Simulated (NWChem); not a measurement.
# r2SCAN/jun-cc-pV(D+d)Z run of C2H2O (ethenone)

What is the vertical ionisation energy of C2H2O (ethenone) at r2SCAN/jun-cc-pV(D+d)Z? 

The calculation is run with NWChem 7.3.0.

4 further runs of the same task are left out: 4 set aside as unsound or not needed.

**What is known from experiment.**

Microwave spectroscopy of gaseous ketene gives, as compiled rm(ρ) parameters, C=C = 1.3140 ± 0.0062 Å, C=O = 1.1600 ± 0.0058 Å, C–H = 1.0740 ± 0.0019 Å and an H–C–H angle of 121.58 ± 0.29° [1]. The corresponding substitution (rs) values are C–H = 1.0825 ± 0.0015 Å and H–C–H = 122.56 ± 0.01° [1]. The two sets differ by 0.0085 Å and 0.98°, more than their quoted uncertainties, because the two conventions treat zero-point vibration differently. The compiled gas-phase dipole moment is 1.42 D [2], also given as 1.422 D [3].

In an argon matrix at 4 K, infrared spectra of the products of 2-cyclopentenone pyrolysis at 1300 K show the ν₂ band, the antisymmetric C=C=O stretch, at 2142 cm⁻¹, close to the band of carbon monoxide, and a weaker ketene band at 1380 cm⁻¹ [7]; the position of the latter suits the CH₂ scissoring mode. For CH₂C¹⁸O, formed in a co-deposited C₂H₂ + ¹⁸O₂ + H ice at 10 K, reflection–absorption infrared spectroscopy places ν₂ at 2106 cm⁻¹ [6]. The difference of 36 cm⁻¹ combines the isotopic redshift with the change of surroundings, so it is not a pure isotope shift. These are anharmonic fundamentals; a harmonic calculation should place ν₂ higher by a few tens of cm⁻¹.

The compiled enthalpy of combustion of the gas to CO₂ and liquid water is −1025.4 kJ/mol [4], with the same figure given for 298.15 K [5]. Combined with the standard formation enthalpies of the products, it implies a formation enthalpy of roughly −47 kJ/mol for gaseous ketene. The compiled formation enthalpies are more negative: −14.6 kcal/mol at 298.15 K [8], equivalent to the −61.1 kJ/mol given at 298 K [9], and −57.99 kJ/mol at 0 K [9]. These are old values, too negative by roughly 13 kJ/mol against modern evaluations, and are unsuitable as benchmarks.

Sources

[1] a printed reference work, on structures of free polyatomic molecules
[2] a printed reference work, on gas-phase electric dipole moments of small molecules
[3] a printed reference work, on electric dipole moments of small molecules
[4] a printed reference work, on combustion and vaporisation enthalpies of simple compounds
[5] a printed reference work, on standard thermochemical data of inorganic and organic substances
[6] "Formation of complex molecules in translucent clouds: Acetaldehyde, vinyl alcohol, ketene, and ethanol via nonenergetic processing of C2H2 ice" (2020, arXiv:2002.06971)
[7] "Thermal Decomposition of 2-Cyclopentenone" (2024, doi:10.1021/acs.jpca.4c05532)
[8] a printed reference work, on thermochemical properties of small carbon compounds
[9] a printed reference work, on gas-phase heats of formation of small molecules

This is context; the session makes no direct comparison.

**1. The structure to begin with**

C2H2O: 5 atoms, total charge 0, spin state singlet. As SMILES, `C=C=O`. Geometry: relaxed at PBE0-D4/def2-TZVP.

Bond lengths: C1–C2 1.307 Å, C2–O3 1.156 Å, C1–H4 1.080 Å, C1–H5 1.080 Å. Angles: C1–C2–O3 180.0°, C2–C1–H4 119.5°, C2–C1–H5 119.5°, H4–C1–H5 121.1°.

**2. The energy at r2SCAN/jun-cc-pV(D+d)Z**

Contents of a.nw:

```
start a
memory 2200 mb

geometry units angstroms noautosym nocenter noautoz
   C    -0.361800    0.279000   -0.270700
   C     0.535300   -0.429800    0.362500
   O     1.329000   -1.057000    0.922700
   H    -1.204100   -0.217300   -0.729100
   H    -0.248500    1.351400   -0.326800
end

basis spherical bse
   C library "jun-cc-pV(D+d)Z"
   O library "jun-cc-pV(D+d)Z"
   H library "jun-cc-pV(D+d)Z"
end

dft
   xc r2scan
   grid fine
   convergence energy 1e-08
   iterations 100
   mulliken
   print low
end

task dft energy
```

Run with:

```
nwchem a.nw > a.out
```

What it wrote, cut to the lines that bear on the results:

```text
[...]
 d= 0,ls=0.0,diis     1   -152.4655978433 -2.11D+02  2.00D-02  5.83D-01     0.9
[...]
 d= 0,ls=0.0,diis    11   -152.5345858139 -8.21D-10  3.57D-07  8.83D-10     6.9
         Total DFT energy =     -152.534585813946
      One electron energy =     -322.434941623786
           Coulomb energy =      131.141285433647
    Exchange-Corr. energy =      -20.030427893729
 Nuclear repulsion energy =       58.789498269921
[...]
      Total Density - Mulliken Population Analysis
     ---------------------------------------------
    Atom       Charge   Shell Charges
 -----------   ------   -------------------------------------------------------
    1 C    6     6.41   2.01  0.64  0.39  0.21  2.14  0.97  0.01  0.04
    2 C    6     5.72   2.01  0.72  0.42 -0.11  1.94  0.56  0.00  0.16
    3 O    8     8.16   2.01  0.86  0.92  0.09  2.81  1.44  0.01  0.02
    4 H    1     0.86   0.72  0.10  0.04
    5 H    1     0.86   0.72  0.10  0.04
[...]
```

It took 7.5 s on 1 thread of Intel Xeon 6975P-C (Granite Rapids), shared host; peak memory 0.11 GiB.

**3. The doublet cation at the same level**

Contents of c2h2o.nw:

```
start c2h2o
title "C2H2O r2SCAN"
memory total 2200 mb
charge 1
geometry noautosym nocenter noautoz
  C     -0.361800     0.279000    -0.270700
  C      0.535300    -0.429800     0.362500
  O      1.329000    -1.057000     0.922700
  H     -1.204100    -0.217300    -0.729100
  H     -0.248500     1.351400    -0.326800
end
basis spherical bse
  * library "jun-cc-pV(D+d)Z"
end
dft
  xc r2scan
  mult 2
  grid fine
  convergence energy 1e-08
  iterations 100
  mulliken
  print low
end
task dft
```

Run with:

```
nwchem c2h2o.nw > c2h2o.out
```

What it wrote, cut to the lines that bear on the results:

```text
[...]
 d= 0,ls=0.0,diis     1   -151.9948359758 -2.11D+02  2.05D-02  4.15D-01     1.3
[...]
 d= 0,ls=0.0,diis    13   -152.1802871497 -5.72D-09  6.42D-07  1.44D-09    11.3
[...]
         Total DFT energy =     -152.180287149652
      One electron energy =     -315.469298658150
           Coulomb energy =      124.205091728613
    Exchange-Corr. energy =      -19.705578490036
 Nuclear repulsion energy =       58.789498269921
[...]
      Total Density - Mulliken Population Analysis
     ---------------------------------------------
    Atom       Charge   Shell Charges
 -----------   ------   -------------------------------------------------------
    1 C    6     5.96   2.01  0.69  0.44  0.07  2.04  0.68 -0.03  0.04
    2 C    6     5.68   2.01  0.74  0.42 -0.02  1.93  0.42  0.02  0.14
    3 O    8     7.85   2.01  0.90  0.93  0.04  2.73  1.26 -0.05  0.02
    4 H    1     0.76   0.70  0.03  0.04
    5 H    1     0.76   0.70  0.03  0.04
[...]
      <S2> =      0.7606 (Exact =     0.7500)
[...]
```

Run time: 12 s. Hardware: 1 thread of Intel Xeon 6975P-C (Granite Rapids), shared host; peak memory 0.11 GiB.

**4. Outcome**

At r2SCAN/jun-cc-pV(D+d)Z:

| quantity | value |
| --- | --- |
| singlet C2H2O: total energy | -152.53459 Eh |
| doublet cation: total energy | -152.18029 Eh |
| doublet cation: ⟨S²⟩ | 0.761 |
| vertical ionisation energy (to the doublet cation) | 9.641 eV |

In words: Removing an electron at fixed nuclei costs 9.64 eV (222 kcal/mol). Mulliken charges (doublet cation) run from +0.04 on C1 to +0.32 on C2; they depend strongly on the basis.
